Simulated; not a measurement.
**SiC (6H silicon carbide): the structure under pressure**

The task, for SiC (6H silicon carbide): follow the structure under pressure.

Computed with an electronic-structure code (DFT LDA, scalar-relativistic, plane waves, PAW, unless a step's input says otherwise).

**Experimental background.**

The hexagonal space group P6₃mc covers several stackings of SiC, so each value below belongs to the polytype named.

For 6H at 292 K, polarised infrared reflectance puts the E1(TO) mode at 797.5 cm⁻¹ and the LO mode for E ⊥ c at a wavelength of 10.26 µm [2]. The TO value is a one-oscillator fit to a gray crystal, with reflectance scaled to a 97% maximum; the colour is linked to impurities that should not affect the main band [2].

For E ∥ c, A1(TO) is fitted at 787.8 cm⁻¹; its position is hard to constrain but clearly below that for E ⊥ c [2]. The corresponding A1(LO) is 966.9 cm⁻¹ with one oscillator and 968.9 cm⁻¹ with four [2]. Compiled 6H dielectric constants along c are 10.03 (static) and 6.70 (high-frequency) [3]. Their ratio, about 1.5, matches the squared LO/TO frequency ratio; this is a consistency check rather than independent support, since static constants of SiC are commonly derived from phonon frequencies by this very relation.

The four-oscillator fit adds weak features at 836.0 (broad), 883.7 and 888.5 cm⁻¹; the source suggests that impurities are connected with the strength of the folded modes [2]. A synthetic moissanite gem shows a further weak mode at 970.0 cm⁻¹ for E ⊥ c, which the source finds consistent with zone folding [2].

Hard X-ray photoemission from n-type 4H wafers, through about 10 nm of annealed SiO₂ on the Si face, gives C 1s at 282.7 eV, alike for four annealing atmospheres [6]. For the N₂-annealed sample, Si 1s lies at 1840.5 ± 0.1 eV, and Si 2s at 151.8 and 151.9 ± 0.1 eV with 6 and 4 keV photons [6]. These energies depend on the Fermi level, so splittings compare better with theory than absolute positions.

Compiled 6H bond lengths are 1.886 Å (three bonds) and 1.894 Å (along the stacking axis) [7]. Compiled cyclotron-resonance masses for 6H are 0.66 ± 0.02 (perpendicular) and 1.85 ± 0.03 m₀ (parallel) for holes, and 0.48 ± 0.02 m₀ for electrons (perpendicular) [8].

The compiled 6H indirect gap, 3.02 eV, is labelled room temperature [4] but matches the known low-temperature excitonic gap. Zero-point motion and exciton binding both place such an edge below a static quasiparticle gap.

Raman lines of a natural 6H grain from siliceous breccia include A1(LO) at 963.0 ± 0.3 cm⁻¹, below both infrared results, and E2(TO) at 762.0 and 783.0 ± 0.3 cm⁻¹ [1]. The E2 lines are unusual, lying some 5 cm⁻¹ below their customary positions.

Several compiled values are doubtful. The 4H c axis of 10.053 Å [3] is roughly 0.3% short. The 6H expansion along a, 4.3 × 10⁻⁶ /K [5], is too high for room temperature, where about 3 × 10⁻⁶ /K is usual. The 4H exciton binding energy of 35 meV [9] compares with a usual 20 meV. The 6H "optical phonon energy" of 0.104 eV [10] falls between the zone-centre TO and LO energies and represents neither.

Sources

[1] "Insight into the structural, elastic and electronic properties of a new orthorhombic 6O-SiC polytype" (2020, doi:10.1038/s41598-020-64415-4)
[2] "Optical properties of silicon carbide for astrophysical applications I. New laboratory infrared reflectance spectra and optical constants" (2008, arXiv:0803.1210)
[3] a printed reference work, on basic parameters of silicon carbide polytypes
[4] a printed reference work, on semiconductor band gaps, excitons and lattice parameters
[5] a printed reference work, on material properties of III-nitride semiconductors and SiC
[6] "Effects of nitridation on SiC/SiO$_2$ structures studied by hard X-ray photoelectron spectroscopy" (2019, arXiv:1912.06592)
[7] a printed reference work, on structural, mechanical and thermal properties of silicon carbide polytypes
[8] a printed reference work, on effective masses and transport in group IV semiconductors
[9] a printed reference work, on zinc oxide ultraviolet photodetectors and wide-gap semiconductors
[10] a printed reference work, on MESFET devices and semiconductor material properties

The values used for the comparison:

From a printed reference work, textbook, for a bulk crystal of SiC at 300 K: lattice constant a 3.0806 Å; lattice constant c 15.1173 Å.

The runs below are set against these values where they give the same quantity.

### Step 1. The structure to begin with

The structure is hexagonal, space group P6_3mc (No. 186). The conventional cell has a = 3.080 Å, b = 3.080 Å, c = 15.120 Å, α = 90.00°, β = 90.00°, γ = 120.00°. Si (site symmetry 3m) has 4 C at 1.89 Å as nearest neighbours. C (site symmetry 3m) has 4 Si at 1.89 Å as nearest neighbours.

Structure file:

```xyz
12
Lattice="3.0800 0.0000 0.0000 -1.5400 2.6674 0.0000 0.0000 0.0000 15.1200" Properties=species:S:1:pos:R:3 pbc="T T T"
Si    0.0000    0.0000    0.0000
C     0.0000    0.0000    1.8900
Si    0.0000    1.7782    2.5200
C     0.0000    1.7782    4.4100
Si    1.5400    0.8891    5.0400
C     1.5400    0.8891    6.9300
Si    0.0000    0.0000    7.5600
C     0.0000    0.0000    9.4500
Si    1.5400    0.8891   10.0800
C     1.5400    0.8891   11.9700
Si    0.0000    1.7782   12.6000
C     0.0000    1.7782   14.4900
```

### Step 2. Relaxing cell and atoms: SiC (6H silicon carbide), no spin

The input, input.yaml:

```yaml
crystal:
  lattice:
    - [3.08, 0.0, 0.0]
    - [-1.54, 2.6673582437, 0.0]
    - [0.0, 0.0, 15.12]
  atoms:
    - { symbol: Si, position: [0.0, 0.0, 0.0] }
    - { symbol: C, position: [0.0, 0.0, 0.125] }
    - { symbol: Si, position: [0.3333333333, 0.6666666667, 0.1666666667] }
    - { symbol: C, position: [0.3333333333, 0.6666666667, 0.2916666667] }
    - { symbol: Si, position: [0.6666666667, 0.3333333333, 0.3333333333] }
    - { symbol: C, position: [0.6666666667, 0.3333333333, 0.4583333333] }
    - { symbol: Si, position: [0.0, 0.0, 0.5] }
    - { symbol: C, position: [0.0, 0.0, 0.625] }
    - { symbol: Si, position: [0.6666666667, 0.3333333333, 0.6666666667] }
    - { symbol: C, position: [0.6666666667, 0.3333333333, 0.7916666667] }
    - { symbol: Si, position: [0.3333333333, 0.6666666667, 0.8333333333] }
    - { symbol: C, position: [0.3333333333, 0.6666666667, 0.9583333333] }
scf:
  occupations: { method: fixed }
output:
  forces: true
  stress: true
  eigenvalues: true
  write_density: true
  write_potential: true
  elf: true
  volumetric_format: npy
hamiltonian:
  xc: lda
kpoints:
  mp_grid: { grid: [8, 8, 2] }
basis:
  ecutwfc: 600
relax:
  f_tol: 0.002
  max_steps: 60
  cell: { stress_tol: 0.05 }
```

Launch:

```sh
> dft run input.yaml --threads 4 --pin off --max-ram 9216MiB --backend cpu --events-out ev --progress --plain --runs-dir out
```

Output:

```text
Warning: RAYON_NUM_THREADS=4 ignored (pool sized by the plan → 4); use --threads N
Engine: dft, x86_64-unknown-linux-gnu
Pseudopotentials: kind: paw
Pseudopotential: Si, paw, valence charge 4, recommended cutoff 420 eV (normal), Si.paw
Pseudopotential: C, paw, valence charge 4, recommended cutoff 420 eV (normal), C.paw
Functional definition: SPW92
  exchange = slater_x
  correlation = pw_c
Crystal: 12 atoms, lattice volume = 124.218 Å³
Basis set: ecut = 600 eV, 4141 PW (Γ)
Bands: 36, of which v1, the nominal top of the filled ones, is band 24 counted from 1 (23 counted from 0)
Symmetry: 12 space group operations
Space group: P63mc (ITA 186), of the structure as read, at distance tolerance 5.0e-5 Å
k-points: 20 of 128
Non-local potential: Si, projectors of the file, l = 0: 2, l = 1: 2, l = 2: 2
Non-local potential: C, projectors of the file, l = 0: 2, l = 1: 2, l = 2: 1
PAW form: soft (Blöchl's): semilocal exchange-correlation on the pseudo side does not see the compensation charge
PAW frozen core: Si, regenerated for the run's functional, and the local potential with it (the file was generated under x = pbe(κ = 0.804, μ = 0.2195149727645171), c = pbe(β = 0.06672455060314922))
PAW frozen core: C, regenerated for the run's functional, and the local potential with it (the file was generated under x = pbe(κ = 0.804, μ = 0.2195149727645171), c = pbe(β = 0.06672455060314922))
PAW one-centre angular grid: Si, 110 points (default); XC on 64 Gauss nodes
PAW one-centre angular grid: C, 110 points (default); XC on 64 Gauss nodes
Initial density: superposition of atomic densities (neutral atoms: chi_scale 0, normalization atom), corrected by the library's trained network
Initial wavefunctions: pseudopotential atomic-orbital guess
Functional: x = slater, c = lda
SCF iter   1: F=—  HF=-5113.227836 eV  |F-HF|=—  |Δ(HF+E_count)|=         —  Δρ=7.83e-3  dr2=7.75e-2  ethr=1.77e-3  ⟨swp⟩=4.8  Hψ=2953  notcnv=0  defer=196
preconditioner: auto → none  [insulator: Δε(μ)=1.898 eV  Ē_g=11.820 eV  n_scr=10 (ndim 8)  ℏωp=23.1 eV  f_vac=0.000  ε∞_Penn≈4.8]
SCF iter   2: F=—  HF=-5113.206522 eV  |F-HF|=—  |Δ(HF+E_count)|=   2.13e-2  Δρ=3.52e-3  dr2=7.24e-3  ethr=1.61e-4  ⟨swp⟩=2.2  Hψ=1283  notcnv=0  defer=200
SCF iter   3: F=—  HF=-5113.204764 eV  |F-HF|=—  |Δ(HF+E_count)|=   1.76e-3  Δρ=1.47e-3  dr2=1.30e-3  ethr=1.51e-5  ⟨swp⟩=2.0  Hψ=1051  notcnv=0  defer=200
SCF iter   4: F=—  HF=-5113.204882 eV  |F-HF|=—  |Δ(HF+E_count)|=   1.19e-4  Δρ=7.06e-4  dr2=1.93e-3  ethr=2.71e-6  ⟨swp⟩=2.5  Hψ=1035  notcnv=0  defer=200
SCF iter   5: F=—  HF=-5113.204450 eV  |F-HF|=—  |Δ(HF+E_count)|=   4.32e-4  Δρ=1.11e-4  dr2=2.61e-5  ethr=2.71e-6  ⟨swp⟩=2.1  Hψ=888  notcnv=0  defer=200
SCF iter   6: F=—  HF=-5113.204413 eV  |F-HF|=—  |Δ(HF+E_count)|=   3.69e-5  Δρ=1.86e-5  dr2=5.77e-7  ethr=5.44e-8  ⟨swp⟩=2.1  Hψ=1009  notcnv=0  defer=148
SCF iter   7: F=—  HF=-5113.204413 eV  |F-HF|=—  |Δ(HF+E_count)|=   5.23e-8  Δρ=8.45e-6  dr2=1.54e-7  ethr=2.08e-10  ⟨swp⟩=18.1  Hψ=6406  notcnv=0
SCF iter   8: F=-5113.204413 eV  HF=-5113.204413 eV  |F-HF|=3.64e-9  |Δ(HF+E_count)|=   2.67e-8  Δρ=3.71e-6  dr2=1.25e-8  ethr=2.08e-10  ⟨swp⟩=8.3  Hψ=3815  notcnv=0
SCF 1 converged in 8 iterations: F = -5113.204413 eV  dr2 = 1.25e-8
relax step   1: F+E_penalty+E_count = -5113.20441305 eV  Δ(F+E_penalty+E_count) = +0.000e0 eV  max|allowed force component| = 1.251e-1 eV/Å  Δτ_max = 0.0000 Å  P = -4.590 GPa  Ω = 124.218 Å³  (8 SCF iters, dr2 threshold 1.00e-7 eV, accepted)
[... from here on, the SCF cycles and remarks between the steps are left out ...]
relax step   2: F+E_penalty+E_count = -5113.23452157 eV  Δ(F+E_penalty+E_count) = -3.011e-2 eV  max|allowed force component| = 5.153e-2 eV/Å  Δτ_max = 0.0033 Å  P = -2.158 GPa  Ω = 122.833 Å³  energy of the carried Pulay correction = +1.632e-4 eV  (6 SCF iters, dr2 threshold 1.20e-6 eV, accepted)
relax step   3: F+E_penalty+E_count = -5113.24265056 eV  Δ(F+E_penalty+E_count) = -8.129e-3 eV  max|allowed force component| = 1.358e-2 eV/Å  Δτ_max = 0.0011 Å  P = +0.097 GPa  Ω = 121.615 Å³  energy of the carried Pulay correction = +3.093e-4 eV  (5 SCF iters, dr2 threshold 1.20e-6 eV, accepted)
relax step   4: F+E_penalty+E_count = -5113.24248615 eV  Δ(F+E_penalty+E_count) = +1.644e-4 eV  max|allowed force component| = 4.852e-2 eV/Å  Δτ_max = 0.0019 Å  P = +0.003 GPa  Ω = 121.664 Å³  energy of the carried Pulay correction = +3.033e-4 eV  (5 SCF iters, dr2 threshold 9.58e-8 eV, rejected (line search))
relax step   5: F+E_penalty+E_count = -5113.24271625 eV  Δ(F+E_penalty+E_count) = -6.569e-5 eV  max|allowed force component| = 3.638e-3 eV/Å  Δτ_max = 0.0004 Å  P = +0.026 GPa  Ω = 121.652 Å³  energy of the carried Pulay correction = +3.048e-4 eV  (7 SCF iters, accepted)
relax step   6: F+E_penalty+E_count = -5113.24272002 eV  Δ(F+E_penalty+E_count) = -3.769e-6 eV  max|allowed force component| = 6.296e-5 eV/Å  Δτ_max = 0.0002 Å  P = +0.000 GPa  Ω = 121.665 Å³  energy of the carried Pulay correction = +3.032e-4 eV  (5 SCF iters, dr2 threshold 6.73e-9 eV, accepted)
relax step   7: F+E_penalty+E_count = -5113.24241058 eV  Δ(F+E_penalty+E_count) = +3.094e-4 eV  max|allowed force component| = 4.492e-5 eV/Å  Δτ_max = 0.0000 Å  P = +0.000 GPa  Ω = 121.665 Å³  stress off target by 3.41e-4 GPa  SCF on the basis re-selected at this cell (its energy is not comparable with the rows above)  (4 SCF iters)
basis re-selected at this cell: Δ(F+E_penalty+E_count) = +3.094e-4 eV, ΔP = +0.000 GPa vs the last step (what re-selecting the basis moved, of the pressure what is left beyond the Pulay correction that the steps carried, after the strain that the cell walked since its last selection, with what the two solves' SCF thresholds leave and, on support functions, any second-order correction that the steps lacked; it is no measure of the basis error at this ecutwfc). The dense FFT grid was sized anew with the basis: this SCF ran on 25×25×120 points, the steps before it on 25×25×125, so part of this shift can come from that change (see relax.cell in the input reference). This SCF's stress stands 3.41e-4 GPa from its target on what of the cell is left free (relax.cell.stress_tol is 5.00e-2 GPa) and its largest allowed force component is 4.49e-5 eV/Å (relax.f_tol is 2.00e-3 eV/Å): within both
SCF converged after 4 iterations
Free energy (F): -5113.242411 eV
Harris-Foulkes:  -5113.242411 eV  (|F-HF|=6.55e-11)
Internal energy: -5113.242411 eV  (E = F + TS)
E sigma→0 (E₀):  -5113.242411 eV
Fermi energy:    9.545130 eV
--- Per-component energies (eV) ---
  E_band       = 171.969192
  E_kinetic    = 820.610974
  E_local      = -632.046993  (includes V_loc(G=0)·N_el)
  E_nonlocal   = 325.476847
  E_hartree    = 190.307722
  E_xc         = -630.439934
  E_vxc        = -659.006949  (∫ρ·V_xc dr)
  E_paw        = -3468.605130  (= ΣΔE_a)
  E_vpaw       = -63.679980  (= ΣTr[D̂ρ^β])
  E_aug_tail   = 0.000020  (compensation charges beyond the density's cutoff)
  E_ewald      = -1719.428897
  E_core_change = 0.882979  (= ΣΔE_core)
  E_smearing   = -0.000000  (= −TS)
  E_closure    = 0.000000  (closes the sum)
  Σ components = -5113.242411   (vs F -5113.242411, Δ=0.00e0)
--- Forces (eV/Å), atoms counted from 1 ---
  atom   1  Si     0.00000000    -0.00000000     0.00002289
  atom   2  C     -0.00000000     0.00000000    -0.00003543
  atom   3  Si     0.00000000     0.00000000    -0.00001080
  atom   4  C      0.00000000    -0.00000000    -0.00002936
  atom   5  Si     0.00000000     0.00000000     0.00004601
  atom   6  C      0.00000000    -0.00000000     0.00001326
  atom   7  Si    -0.00000000     0.00000000     0.00002289
  atom   8  C      0.00000000    -0.00000000    -0.00003543
  atom   9  Si     0.00000000    -0.00000000    -0.00001080
  atom  10  C      0.00000000     0.00000000    -0.00002936
  atom  11  Si     0.00000000    -0.00000000     0.00004601
  atom  12  C      0.00000000     0.00000000     0.00001326
  max |Σ_I F_I| component: 1.32e-5 eV/Å
--- Stress (GPa, compression-positive) ---
        0.000341       0.000000      -0.000000
       -0.000000       0.000341       0.000000
       -0.000000       0.000000       0.000010
  P = ⅓ Tr σ = 0.0002 GPa (0.002 kbar)
--- Band table (eV; the first three rows and the last of 20) ---
  k-point 0: bands = ["-5.9848", "-5.4525", "-5.4169", "-3.8843", "-3.8557", "-2.2912", "0.8283", "3.2578", "3.2952", "7.1227", "7.1488", "8.3911", "8.3911", "8.5787", "8.5787", "8.6889", "8.6889", "9.1601", "9.1601", "9.2406", "9.2406", "9.5092", "9.5451", "9.5451", "14.8499", "15.0154", "15.4339", "15.9488", "16.1053", "16.3336", "16.4726", "16.4726", "16.7077", "16.7077", "16.9416", "17.0082"]
[... 3 lines left out ...]
--- Relaxed structure (6 steps of the walk, 5 accepted, 1 SCFs on fresh bases) ---
  F+E_penalty+E_count = -5113.24241058 eV   max|allowed force component| = 4.492e-5 eV/Å   (the final SCF, on the basis selected at the relaxed cell)
  cell:  # Å, volume = 121.6655 Å³
    - [3.059309794199868, 7.656914297232531e-19, 1.030343439356438e-33]
    - [-1.529654897099934, 2.6494399998236284, -8.240460403685174e-34]
    - [5.058049611344499e-33, -1.750863327003865e-33, 15.010313370824713]
  atoms:
    - { symbol: Si, position: [-2.1417811434704194e-33, -3.918802827779593e-33, -4.2007212467678094e-5] }
    - { symbol: C, position: [-2.1755224804993292e-33, -4.111345887835554e-33, 0.12531603696912608] }
    - { symbol: Si, position: [0.3333333333333333, 0.6666666666666666, 0.16668996122988197] }
    - { symbol: C, position: [0.3333333333333333, 0.6666666666666666, 0.2916829282348853] }
    - { symbol: Si, position: [0.6666666666666665, 0.3333333333333333, 0.33317923150203543] }
    - { symbol: C, position: [0.6666666666666665, 0.3333333333333333, 0.45817384927653865] }
    - { symbol: Si, position: [2.520476078014193e-33, 4.071734164542791e-33, 0.49995799278753217] }
    - { symbol: C, position: [3.684937123646548e-33, 4.983305214495232e-33, 0.6253160369691259] }
    - { symbol: Si, position: [0.6666666666666665, 0.3333333333333333, 0.6666899612298819] }
    - { symbol: C, position: [0.6666666666666665, 0.3333333333333333, 0.7916829282348852] }
    - { symbol: Si, position: [0.3333333333333333, 0.6666666666666666, 0.8331792315020354] }
    - { symbol: C, position: [0.3333333333333333, 0.6666666666666666, 0.9581738492765385] }
```

It took 19 s on 4 threads of Intel Xeon Platinum 8375C at 2.90GHz (Ice Lake), shared host; peak memory 0.62 GiB.

Relaxation path:

| step | energy from step 1 (eV/cell) | largest force component (eV/Å) | pressure (GPa) | volume (Å³) |
| --- | --- | --- | --- | --- |
| 1 | 0.0000 | 0.1251 | -4.59 | 124.22 |
| 2 | -0.0301 | 0.0515 | -2.16 | 122.83 |
| 3 | -0.0382 | 0.0136 | 0.10 | 121.61 |
| 4 | -0.0381 | 0.0485 | 0.00 | 121.66 |
| 5 | -0.0383 | 0.0036 | 0.03 | 121.65 |
| 6 | -0.0383 | 0.0001 | 0.00 | 121.67 |
| 7 | -0.0380 | 0.0000 | 0.00 | 121.67 |

Step 1 is the start. Step 7 repeats the geometry before it on a plane-wave basis chosen anew for that cell, so its energy need not be comparable with the rows above. Step 4 was tried and not accepted.

|  | before | after | change |
| --- | --- | --- | --- |
| a (Å) | 3.080 | 3.059 | -0.7 % |
| b (Å) | 3.080 | 3.059 | -0.7 % |
| c (Å) | 15.120 | 15.010 | -0.7 % |
| volume (Å³/atom) | 10.35 | 10.14 | -2.1 % |
| shortest distance (Å) | 1.887 | 1.872 | -0.8 % |
| space group (0.01 Å) | P6_3mc | P6_3mc | same |

The run keeps the 12 symmetry operations of the start, so it could not have lowered the symmetry.

Density in a lattice plane of the grid's cell (edges 3.06 and 15.01 Å, at 0.000 of the third edge), which holds Si and C.

Values in e/Å³, 12 rows by 6 columns:
```
0.14 0.17 0.24 0.29 0.24 0.17
0.09 0.17 0.43 0.68 0.43 0.17
0.06 0.10 0.24 0.36 0.24 0.10
1.03 0.78 0.44 0.29 0.44 0.78
1.35 0.77 0.24 0.12 0.24 0.77
0.05 0.30 0.43 0.36 0.43 0.30
0.14 0.17 0.24 0.29 0.24 0.17
0.09 0.17 0.43 0.68 0.43 0.17
0.06 0.10 0.24 0.36 0.24 0.10
1.03 0.78 0.44 0.29 0.44 0.78
1.35 0.77 0.24 0.12 0.24 0.77
0.05 0.30 0.43 0.36 0.43 0.30
```
Columns run along the first of these edges and rows up along the second, over one cell in 6 and 12 even steps from the bottom left corner. Atoms in the plane (fractional): Si at (1.00, 1.00), C at (1.00, 0.13), Si at (0.00, 0.50), C at (0.00, 0.63).

ELF in the same plane.

Values, 12 rows by 6 columns:
```
0.16 0.25 0.41 0.49 0.41 0.25
0.06 0.25 0.72 0.87 0.72 0.25
0.02 0.08 0.41 0.64 0.41 0.08
0.63 0.79 0.72 0.32 0.72 0.79
0.85 0.79 0.41 0.10 0.41 0.79
0.49 0.32 0.74 0.64 0.74 0.32
0.16 0.25 0.41 0.49 0.41 0.25
0.06 0.25 0.72 0.87 0.72 0.25
0.02 0.08 0.41 0.64 0.41 0.08
0.63 0.79 0.72 0.32 0.72 0.79
0.85 0.79 0.41 0.10 0.41 0.79
0.49 0.32 0.74 0.64 0.74 0.32
```
Columns run along the first of these edges and rows up along the second, over one cell in 6 and 12 even steps from the bottom left corner. Atoms in the plane (fractional): Si at (1.00, 1.00), C at (1.00, 0.13), Si at (0.00, 0.50), C at (0.00, 0.63).

Both are smooth fields of the valence electrons: close to the nuclei they are not physical.

Maxima of ELF outside the ion cores: 0.93 on the C–Si line, 0.9 Å from C.

(Part 1 of 4 ends here.)
